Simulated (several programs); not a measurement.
# BAs (F-43m) from semi-empirical methods to plane-wave DFT

Measured values to be reproduced:
- volume: 13.63 Å³ an atom (from the lattice constants; cubic lattice constant; 300 K; a printed reference work on basic properties of III-V compound semiconductors)

A 2-atom cell of BAs started from a crystallographic database, relaxed with r2SCAN in the unnamed code, was computed with several methods. It is cubic, F-43m (No. 216); conventional cell a = 4.784 Å, 13.68 Å³ an atom. Around B lie 4 As at 2.07 Å; around As lie 4 B at 2.07 Å. The values are computed, spin-unpolarised.

```cif
data_structure
_symmetry_space_group_name_H-M 'P 1'
_symmetry_Int_Tables_number 1
_cell_length_a 3.3826
_cell_length_b 3.3826
_cell_length_c 3.3826
_cell_angle_alpha 60.000
_cell_angle_beta 60.000
_cell_angle_gamma 60.000
_cell_volume 27.37
loop_
_atom_site_label
_atom_site_type_symbol
_atom_site_fract_x
_atom_site_fract_y
_atom_site_fract_z
_atom_site_occupancy
B1 B 0.00000 0.00000 0.00000 1
As1 As 0.25000 0.25000 0.25000 1
```

Gaps and times are for a single point on this cell; volume and bulk modulus come from each method's own relaxation or energy curve at fixed shape. Times are rough, from shared hosts (Arm Neoverse V1; Intel Xeon Platinum 8259CL CPU @ 2.50GHz; NVIDIA H100 80GB HBM3), and each method has its own mesh and cell size. PM6 (MOPAC), PM7 (MOPAC), GFN1-xTB (tblite), GFN2-xTB (tblite) treat a cluster of cells at its zone centre, which samples few k points: where these miss a band edge, the gap comes out too large for that reason alone. Gaps from k meshes are read at a limited set of points (mesh, symmetry points, PBE's band edges), so each method's own least gap may be somewhat smaller. xTB and the PM methods were fitted mostly to molecules, and can miss a solid's gap by electronvolts. Minimal bases can be far off for gaps. Times of the plane-wave ladder aren't listed, since it ran on unlike processors and cards. GLLB-SC's gap includes the derivative discontinuity. G0W0 is at finite bands, cutoff and mesh. d marks a direct gap, i an indirect one (no mark: not told apart), a dash a value that wasn't computed or didn't pass its checks.

| method | kind | gap (eV) | own volume (Å³/atom) | bulk modulus (GPa) | atoms computed | processor time |
| --- | --- | --- | --- | --- | --- | --- |
| PBEsol | semilocal | – | 13.55 | – | 2 | – |
| light PBE (260 eV and a coarse mesh) | light plane-wave | 1.19 i | – | – | 2 | 0.63 s |
| LDA | semilocal | 1.13 i | 13.25 | – | 2 | – |
| PBE | semilocal | 1.19 i | 13.90 | 131 | 2 | – |
| PBE/single zeta (GPAW) | small basis | 2.40 i | – | – | 2 | – |
| GFN1-xTB (tblite) | tight binding | 1.34 | 13.26 | 156 | cluster | – |
| GLLB-SC (GPAW) | model potential | 1.73 | – | – | 2 | – |
| PBE/SZV (CP2K) | small basis | 3.59 i | 14.57 | 124 | 2 | – |
| r2SCAN | semilocal | 1.37 i | 13.68 | 141 | 2 | – |
| GFN2-xTB (tblite) | tight binding | 1.03 | 14.71 | 109 | cluster | – |
| G0W0@r2SCAN (180 eV screening cutoff) | many-body | 1.96 | – | – | 2 | – |
| PBE+SOC | semilocal | 1.12 i | – | – | 2 | – |
| G0W0@LDA (140 eV screening cutoff) | many-body | 1.74 | – | – | 2 | – |
| PBE/DZVP (CP2K) | small basis | 1.23 i | 14.02 | 128 | 2 | – |
| PM7 (MOPAC) | semi-empirical | 6.83 | – | – | cluster | – |
| G0W0@PBE (260 eV screening cutoff) | many-body | 1.87 | – | – | 2 | – |
| PM6 (MOPAC) | semi-empirical | 3.34 | – | – | cluster | – |
| G0W0@HSE06 (180 eV screening cutoff) | many-body | 2.10 | – | – | 2 | – |
| LC-ωPBE | hybrid | 6.34 i | – | – | 2 | – |
| G0W0@PBE0 (180 eV screening cutoff) | many-body | 2.24 | – | – | 2 | – |
| PBE0 | hybrid | 2.51 i | – | – | 2 | – |
| HSE06 | hybrid | 1.83 i | 13.58 | – | 2 | – |
| Hartree-Fock | exact exchange | 7.29 i | – | – | 2 | – |
| DDH-PBE0 | hybrid | 1.72 i | – | – | 2 | – |
| HSE06+SOC | hybrid | 1.76 i | – | – | 2 | – |

Against HSE06 (1.83 eV) and with closed or daggered gaps left aside, the nearest gap at the points sampled is that of G0W0@PBE (260 eV screening cutoff) (+0.04 eV) and the farthest that of Hartree-Fock (+5.46 eV). HSE06 is only a yardstick of convenience, and nearness to it can be luck.

Volumes against r2SCAN's: PBEsol -1.0 %, LDA -3.2 %, PBE +1.6 %, GFN1-xTB (tblite) -3.1 %, PBE/SZV (CP2K) +6.5 %, GFN2-xTB (tblite) +7.5 %, PBE/DZVP (CP2K) +2.5 %, HSE06 -0.7 %.

Comparison with experiment:
- Volume, measured 13.63 Å³ an atom: PBEsol -0.6 %, LDA -2.8 %, PBE +2.0 %, GFN1-xTB (tblite) -2.7 %, PBE/SZV (CP2K) +7.0 %, r2SCAN +0.4 %, GFN2-xTB (tblite) +8.0 %, PBE/DZVP (CP2K) +2.9 %, HSE06 -0.3 %.
The calculations are for a static lattice; samples hold vibrations, temperature and, in optical gaps, excitons. A measured value is shown where most reports agree with it, and only for the quantities listed.

Only the rows marked +SOC include spin-orbit coupling.
